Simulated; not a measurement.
**TaN: stress in a strained cell**

Aim: deform TaN (equal xx and yy strain of +3 %) and compute stress, forces and field gradients with LAPW, PAW and all-electron datasets made for the crystal.

Computed with an electronic-structure code (DFT PBEsol, scalar-relativistic, unless a step's input says otherwise).

**What is known from experiment.**

The best established values are the cell and the density. A reference work gives a = 0.5181 nm and c = 0.2902 nm for hexagonal powder [7]. With three formula units, this cell reproduces the compiled densities of 14.4 g/cm³ [7] and 14.36 g/cm³ [6], both listed for the hexagonal form.

For the enthalpy of formation from the elements, two compilations give −251 kJ/mol [3] and −60.1 kcal/mol at 298.15 K [5], which are the same to within rounding. The compiled molar heat capacity is 9.7 cal/(mol K) at 293 K [2], or about 41 J/(mol K), and 45.4 J/(mol K) at 400 K [1].

A mean linear expansion coefficient of 3.6 × 10⁻⁶ /K between 0 and 1200 °C [11] and an elastic modulus of 587 GPa for ceramic material [9] are also compiled. Tantalum nitrides vary in nitrogen content, and the mononitride also occurs in other structures, including cubic δ-TaN. These two values therefore indicate magnitude and are not fine tests of a calculation on the ε phase.

Three values are doubtful for this phase. A compiled formation enthalpy of −51.2 kcal/mol at 298.15 K [4] is old, and is about 9 kcal/mol less negative than the value in [5]. A fit to X-ray reflectivity gave 12.0 ± 0.5 g/cm³ for a sputtered film about 15 nm thick on SiO₂/Si, annealed in vacuum at 700 °C, with a N/metal ratio of 0.7–1 [8]; this describes the film, not the ideal crystal. The Ta 4f₇/₂ binding energy of 23.2 eV, referenced to adventitious C 1s at 284.8 eV, was assigned to δ-TaN, a minority phase in a Ta₂N₃(O) film grown at 800 °C [10], and so belongs to another structure.

Sources

[1] a printed reference work, on enthalpies of phase change and heat capacities
[2] a printed reference work, on specific heat of refractory nitrides, aluminides and silicides
[3] a printed reference work, on thermochemical data of elements and inorganic compounds
[4] a printed reference work, on heats and free energies of formation of compounds
[5] a printed reference work, on standard thermochemical properties of inorganic compounds
[6] a printed reference work, on nitriding of steel and alloy nitride properties
[7] a printed reference work, on physical properties of tantalum compounds and intermetallics
[8] "Chemical Interaction of Hydrogen Radicals (H*) with Transition Metal Nitrides" (2023, doi:10.1021/acs.jpcc.3c04490)
[9] a printed reference work, on properties of hard compounds for cemented carbide tools
[10] "Metastable Ta2N3 with highly tunable electrical conductivity via oxygen incorporation" (2021, doi:10.1039/d1mh00017a)
[11] a printed reference work, on physical properties of refractory transition metal compounds

The runs below aren't set against these values.

### 1 The starting structure

Symmetry: P-62m, No. 189, hexagonal system. The conventional cell has a = 5.196 Å, b = 5.196 Å, c = 2.911 Å, α = 90.00°, β = 90.00°, γ = 120.00°. Around Ta (site symmetry -6) lie 6 N at 2.16 Å. Ta (site symmetry -62m) is surrounded by 3 N at 2.04 Å. N (site symmetry m2m) has 5 Ta at 2.04 to 2.16 Å as nearest neighbours.

Coordinates:

```cif
data_structure
_symmetry_space_group_name_H-M 'P-62m'
_symmetry_Int_Tables_number 189
_cell_length_a 5.1960
_cell_length_b 5.1960
_cell_length_c 2.9110
_cell_angle_alpha 90.000
_cell_angle_beta 90.000
_cell_angle_gamma 120.000
_cell_volume 68.06
loop_
_atom_site_label
_atom_site_type_symbol
_atom_site_symmetry_multiplicity
_atom_site_Wyckoff_symbol
_atom_site_fract_x
_atom_site_fract_y
_atom_site_fract_z
_atom_site_occupancy
Ta1 Ta 2 d 0.33333 0.66667 0.50000 1
Ta2 Ta 1 a 0.00000 0.00000 0.00000 1
N1 N 3 f 0.39285 0.00000 0.00000 1
```

The file gives the conventional cell by its symmetry; the runs use the cell typed in the input.

Atoms are numbered in the order of the input: Ta1, Ta2, Ta3, N4, N5, N6.

### 2 After the deformation

Space group P-62m before, P-62m after.

### 3 LAPW, all electrons

input.yaml

```yaml
crystal:
  lattice:
    - [5.3518808929, 0.0, 0.0]
    - [-2.6759404464, 4.6348648113, 0.0]
    - [0.0, 0.0, 2.911]
  atoms:
    - { symbol: Ta, position: [0.3333333333, 0.6666666667, 0.5] }
    - { symbol: Ta, position: [0.6666666667, 0.3333333333, 0.5] }
    - { symbol: Ta, position: [0.0, 0.0, 0.0] }
    - { symbol: "N", position: [0.39285, 0.0, 0.0] }
    - { symbol: "N", position: [0.60715, 0.60715, 0.0] }
    - { symbol: "N", position: [0.0, 0.39285, 0.0] }
kpoints:
  mp_grid: { grid: [6, 6, 9] }
  band_path:
    path:
      - [0.0, 0.0, 0.0]
      - [0.5, 0.0, 0.0]
      - [0.3333333333, 0.3333333333, 0.0]
      - [0.0, 0.0, 0.0]
      - [0.0, 0.0, 0.5]
      - [0.5, 0.0, 0.5]
      - [0.3333333333, 0.3333333333, 0.5]
      - [0.0, 0.0, 0.5]
      - [0.5, 0.0, 0.5]
    npoints: 5
scf:
  occupations: { method: fermi_dirac, width: 0.01 }
hamiltonian:
  xc: pbesol
  pseudopotentials: { kind: all_electron, lapw: { basis_error: 0.001 } }
output:
  forces: true
  stress: true
  eigenvalues: true
```

Started as:

```sh
$ dft run input.yaml --threads 2 --pin off --max-ram 8192MiB --backend cpu --events-out ev --progress --plain --runs-dir out
```

What it wrote (excerpt; [...] marks lines left out):

```text
LAPW: plane waves up to 10.219 Å⁻¹, error target 1.0e-3 eV per atom; small_component_spin mean_spin; N in spheres of 0.883 Å, 7 of its electrons in bands, Dirac shells []; Ta in spheres of 1.219 Å, 45 of its electrons in bands, Dirac shells []
[...]
Pseudopotentials: kind: all_electron
Pseudopotential: Ta, LAPW, valence charge 45, Koelling and Harmon's equation, gaussian nucleus
Pseudopotential: N, LAPW, valence charge 7, Koelling and Harmon's equation, gaussian nucleus
Functional definition: PBEsol
[...]
Crystal: 6 atoms, lattice volume = 72.208 Å³
Basis set: ecut = 397.8812073296725 eV, 1287 PW (Γ), exchange–correlation at level 2
Bands: 94, of which v1, the nominal top of the filled ones, is band 78 counted from 1 (77 counted from 0)
Symmetry: 12 space group operations
Space group: P-62m (ITA 189), of the structure as read, at distance tolerance 4.2e-5 Å
k-points: 35 of 324 (time reversal used)
[...]
SCF iter   1: F=—  HF=-1277797.306424 eV  |F-HF|=—  |Δ(HF+E_count)|=         —  Δρ=1.31e-1  dr2=1.53e1  ethr=9.82e-3  ⟨swp⟩=2.0  Hψ=20183  notcnv=0
[...]
the basis was enlarged: its passes take 1.5 MiB over the memory plan, 2 of 2 planned eigensolver slots
[...]
SCF iter  11: F=-1277791.636082 eV  HF=-1277791.636082 eV  |F-HF|=1.77e-8  |Δ(HF+E_count)|=   6.68e-8  Δρ=5.65e-6  dr2=2.81e-8  ethr=3.53e-10  ⟨swp⟩=2.0  Hψ=9837  notcnv=0
[...]
NSCF: frozen V_eff on 41 k-points
SCF converged after 11 iterations
Free energy (F): -1277791.636082 eV
[...]
E sigma→0 (E₀):  -1277791.635756 eV
Entropy (-TS):   -0.000652 eV (-0.109 meV/atom)
Fermi energy:    22.883132 eV
[...]
--- Forces (eV/Å), atoms counted from 1 ---
  atom   1  Ta    -0.00000000     0.00000000     0.00000000
  atom   2  Ta    -0.00000000     0.00000000     0.00000000
  atom   3  Ta    -0.00000000     0.00000000     0.00000000
  atom   4  N     -0.30954935     0.00000000     0.00000000
  atom   5  N      0.15477467     0.26807760     0.00000000
  atom   6  N      0.15477467    -0.26807760     0.00000000
[...]
--- Stress (GPa, compression-positive) ---
      -23.111238       0.000000       0.000000
       -0.000000     -23.111238       0.000000
        0.000000       0.000000     -13.104553
  P = ⅓ Tr σ = -19.7757 GPa (-197.757 kbar)
--- Band table (eV; the first three rows and the last of 35) ---
[...]
```

Run time: 1.9 min. Hardware: 2 threads of Intel Xeon Platinum 8488C (Sapphire Rapids), shared host; peak memory 0.89 GiB.

Result: pressure -19.78 GPa; no gap; largest force 0.310 eV/Å.

### 4 PAW with frozen cores

input.yaml

```yaml
crystal:
  lattice:
    - [5.3518808929, 0.0, 0.0]
    - [-2.6759404464, 4.6348648113, 0.0]
    - [0.0, 0.0, 2.911]
  atoms:
    - { symbol: Ta, position: [0.3333333333, 0.6666666667, 0.5] }
    - { symbol: Ta, position: [0.6666666667, 0.3333333333, 0.5] }
    - { symbol: Ta, position: [0.0, 0.0, 0.0] }
    - { symbol: "N", position: [0.39285, 0.0, 0.0] }
    - { symbol: "N", position: [0.60715, 0.60715, 0.0] }
    - { symbol: "N", position: [0.0, 0.39285, 0.0] }
kpoints:
  mp_grid: { grid: [6, 6, 9] }
scf:
  occupations: { method: fermi_dirac, width: 0.01 }
hamiltonian:
  xc: pbesol
  pseudopotentials: { kind: paw }
output:
  forces: true
  stress: true
  eigenvalues: true
  efg: { contact_densities: true }
```

Started as:

```sh
$ dft run input.yaml --threads 2 --pin off --max-ram 8192MiB --backend cpu --events-out ev --progress --plain --runs-dir out
```

What it wrote:

```text
Ta: output.efg is read without spin–orbit coupling, which moves field gradients at and beside such atoms by some per cent and up to a factor of two; PAW files take it under magnetization.noncollinear and magnetization.spin_orbit
Engine: dft
Pseudopotentials: kind: paw
Pseudopotential: Ta, paw, valence charge 13, recommended cutoff 420 eV (normal)
Pseudopotential: N, paw, valence charge 5, recommended cutoff 420 eV (normal)
[... 1 set-up line as earlier in the session ...]
  exchange = pbesol_x
  correlation = pbesol_c
Crystal: 6 atoms, lattice volume = 72.208 Å³
Basis set: ecut = 420 eV, 1431 PW (Γ), exchange–correlation on 72×72×40 points (8 copies of the dense FFT grid, shifted against one another)
Bands: 33, of which v1, the nominal top of the filled ones, is band 27 counted from 1 (26 counted from 0)
[... 2 set-up lines as earlier in the session ...]
k-points: 35 of 324 (time reversal used)
Non-local potential: Ta, projectors of the file, l = 0: 3, l = 1: 2, l = 2: 2, l = 3: 1
Non-local potential: N, projectors of the file, l = 0: 2, l = 1: 2, l = 2: 1
PAW form: soft (Blöchl's): semilocal exchange-correlation on the pseudo side does not see the compensation charge
PAW frozen core: Ta, regenerated for the run's functional, and the local potential with it (the file was generated under x = pbe(κ = 0.804, μ = 0.2195149727645171), c = pbe(β = 0.06672455060314922))
PAW frozen core: N, regenerated for the run's functional, and the local potential with it (the file was generated under x = pbe(κ = 0.804, μ = 0.2195149727645171), c = pbe(β = 0.06672455060314922))
PAW one-centre angular grid: Ta, 590 points (default); XC on 64 Gauss nodes
PAW one-centre angular grid: N, 110 points (default); XC on 64 Gauss nodes
Initial density: superposition of atomic densities (neutral atoms: chi_scale 0, normalization atom), corrected by the library's trained network
Initial wavefunctions: pseudopotential atomic-orbital guess
Functional: x = pbesol(κ = 0.804, μ = 0.12345679012345678), c = pbesol(β = 0.046)
SCF iter   1: F=—  HF=-30562.630734 eV  |F-HF|=—  |Δ(HF+E_count)|=         —  Δρ=1.13e-2  dr2=9.96e-2  ethr=1.77e-3  ⟨swp⟩=6.3  Hψ=4845  notcnv=0
preconditioner: auto → Resta (q_TF=auto, 2.599 Å⁻¹)  ε∞=8.0  [insulator: Δε(μ)=0.048 eV  Ē_g=9.066 eV  σ=0.010 eV  W_gap=0.83  n_scr=26 (ndim 8)  ℏωp=23.9 eV  f_vac=0.000  D(μ)=0.99/eV (n_scr^D=6)  ε∞_Penn≈8.0]
SCF iter   2: F=—  HF=-30562.613484 eV  |F-HF|=—  |Δ(HF+E_count)|=   1.73e-2  Δρ=4.13e-3  dr2=8.02e-3  ethr=1.84e-4  ⟨swp⟩=2.1  Hψ=1963  notcnv=0  defer=45
preconditioner: auto → Kerker (q_TF=auto, 2.599 Å⁻¹)  [metal: Δε(μ)=0.015 eV  Ē_g=9.126 eV  σ=0.010 eV  W_gap=0.35  n_scr=26 (ndim 8)  ℏωp=23.9 eV  f_vac=0.000  D(μ)=2.34/eV (n_scr^D=14)]
SCF iter   3: F=—  HF=-30562.612927 eV  |F-HF|=—  |Δ(HF+E_count)|=   5.57e-4  Δρ=2.33e-3  dr2=2.92e-3  ethr=1.49e-5  ⟨swp⟩=2.3  Hψ=1699  notcnv=0  defer=52
SCF iter   4: F=—  HF=-30562.612575 eV  |F-HF|=—  |Δ(HF+E_count)|=   3.51e-4  Δρ=3.86e-4  dr2=7.35e-5  ethr=5.40e-6  ⟨swp⟩=2.0  Hψ=1737  notcnv=0  defer=52
SCF iter   5: F=—  HF=-30562.612623 eV  |F-HF|=—  |Δ(HF+E_count)|=   4.81e-5  Δρ=1.05e-4  dr2=9.44e-6  ethr=1.36e-7  ⟨swp⟩=2.0  Hψ=1625  notcnv=0  defer=52
SCF iter   6: F=—  HF=-30562.612622 eV  |F-HF|=—  |Δ(HF+E_count)|=   1.72e-6  Δρ=2.43e-5  dr2=4.29e-7  ethr=1.75e-8  ⟨swp⟩=2.0  Hψ=1562  notcnv=0  defer=52
SCF iter   7: F=-30562.612622 eV  HF=-30562.612622 eV  |F-HF|=6.18e-9  |Δ(HF+E_count)|=   2.64e-8  Δρ=4.70e-6  dr2=1.42e-8  ethr=1.85e-10  ⟨swp⟩=9.4  Hψ=4499  notcnv=0
SCF 1 converged in 7 iterations: F = -30562.612622 eV  dr2 = 1.42e-8
SCF converged after 7 iterations
Free energy (F): -30562.612622 eV
Harris-Foulkes:  -30562.612622 eV  (|F-HF|=6.18e-9)
Internal energy: -30562.611973 eV  (E = F + TS)
E sigma→0 (E₀):  -30562.612297 eV
Entropy (-TS):   -0.000649 eV (-0.108 meV/atom)
Fermi energy:    18.216988 eV
--- Per-component energies (eV) ---
  E_band       = -288.083324
  E_kinetic    = 1483.550273
  E_local      = -2159.139240  (includes V_loc(G=0)·N_el)
  E_nonlocal   = 185.894267
  E_hartree    = 721.263938
  E_xc         = -828.633339
  E_vxc        = -838.389960  (∫ρ·V_xc dr)
  E_paw        = -25184.231569  (= ΣΔE_a)
  E_vpaw       = -402.526913  (= ΣTr[D̂ρ^β])
  E_aug_tail   = 0.000657  (compensation charges beyond the density's cutoff)
  E_ewald      = -4782.042196
  E_core_change = 0.725236  (= ΣΔE_core)
  E_smearing   = -0.000649  (= −TS)
  E_closure    = 0.000000  (closes the sum)
  Σ components = -30562.612622   (vs F -30562.612622, Δ=0.00e0)
--- Forces (eV/Å), atoms counted from 1 ---
  atom   1  Ta     0.00000000    -0.00000000     0.00000000
  atom   2  Ta    -0.00000000     0.00000000     0.00000000
  atom   3  Ta    -0.00000000     0.00000000     0.00000000
  atom   4  N     -0.30200469     0.00000000     0.00000000
  atom   5  N      0.15100234     0.26154373     0.00000000
  atom   6  N      0.15100234    -0.26154373     0.00000000
  max |Σ_I F_I| component: 2.78e-16 eV/Å
--- Stress (GPa, compression-positive) ---
      -23.236776      -0.000000       0.000000
        0.000000     -23.236776       0.000000
        0.000000       0.000000     -13.263566
  P = ⅓ Tr σ = -19.9124 GPa (-199.124 kbar)
--- PAW observables at the nuclei: V_zz in 10²¹ V/m², potentials from the cell's mean, atoms counted from 1 ---
  atom   1  Ta V_zz =   -19.970354   η = 0.0000   by run symmetry: allowed
            electrostatic potential = -14497.481246 V   contact ρ = 8144121.436471 e/Å³
  atom   2  Ta V_zz =   -19.970354   η = 0.0000   by run symmetry: allowed
            electrostatic potential = -14497.481246 V   contact ρ = 8144121.436471 e/Å³
  atom   3  Ta V_zz =    +6.175687   η = 0.0000   by run symmetry: allowed
            electrostatic potential = -14498.054015 V   contact ρ = 8144183.448794 e/Å³
  atom   4  N  V_zz =    -1.225871   η = 0.0917   by run symmetry: allowed
            electrostatic potential = -526.512602 V   contact ρ = 1404.119794 e/Å³
  atom   5  N  V_zz =    -1.225871   η = 0.0917   by run symmetry: allowed
            electrostatic potential = -526.512602 V   contact ρ = 1404.119794 e/Å³
  atom   6  N  V_zz =    -1.225871   η = 0.0917   by run symmetry: allowed
            electrostatic potential = -526.512602 V   contact ρ = 1404.119794 e/Å³
--- Band table (eV; the first three rows and the last of 35) ---
  k-point 0: bands = ["-51.1299", "-51.0997", "-50.4988", "-17.8471", "-17.8471", "-17.5636", "-17.5636", "-17.3613", "-17.2847", "-17.1286", "-17.1286", "-16.4887", "0.4709", "2.8732", "2.8732", "9.2620", "11.9279", "11.9279", "12.0484", "13.0763", "13.0763", "13.4119", "13.4119", "14.3122", "15.2595", "16.2191", "17.3709", "17.3709", "19.0922", "19.0922", "19.5695", "20.1681", "20.1681"]
  k-point 1: bands = ["-51.1248", "-51.0947", "-50.4943", "-17.8315", "-17.8315", "-17.5485", "-17.5485", "-17.4620", "-17.3765", "-17.1245", "-17.1245", "-16.5689", "0.6876", "2.8319", "2.8319", "9.6604", "11.7830", "11.7830", "12.2567", "12.8337", "12.8337", "13.3924", "13.3924", "13.6691", "15.6131", "16.8447", "17.0102", "17.0102", "19.5245", "19.5245", "19.7861", "20.2188", "20.2188"]
  k-point 2: bands = ["-51.1118", "-51.0821", "-50.4828", "-17.7918", "-17.7918", "-17.7097", "-17.6033", "-17.5096", "-17.5096", "-17.1150", "-17.1150", "-16.7677", "1.2624", "2.7198", "2.7198", "10.7180", "11.3247", "11.3247", "11.9369", "12.5467", "12.5467", "13.1953", "13.2022", "13.2022", "16.6124", "16.6124", "16.8794", "18.1552", "19.5835", "19.5835", "20.2904", "20.2904", "20.4131"]
  k-point 34: bands = ["-51.0729", "-51.0729", "-50.4612", "-18.0883", "-18.0883", "-17.7599", "-17.5753", "-17.5753", "-17.3973", "-17.1122", "-17.0928", "-17.0928", "2.2078", "2.7235", "2.7235", "10.4691", "10.4691", "11.3458", "11.4124", "11.4124", "11.9400", "12.0458", "14.2663", "14.2663", "16.0178", "16.0178", "16.7388", "20.3341", "20.3341", "20.4656", "20.8162", "20.8162", "21.5876"]
```

It took 4 s on 2 threads of Intel Xeon Platinum 8488C (Sapphire Rapids), shared host; peak memory 0.43 GiB.

In short: pressure -19.91 GPa; no gap; largest force 0.302 eV/Å; Vzz Ta1 -19.97 (η = 0.00), Ta3 6.18 (η = 0.00), N4 -1.23 (η = 0.09) (10²¹ V/m²).

(Part 1 of 2 ends here.)
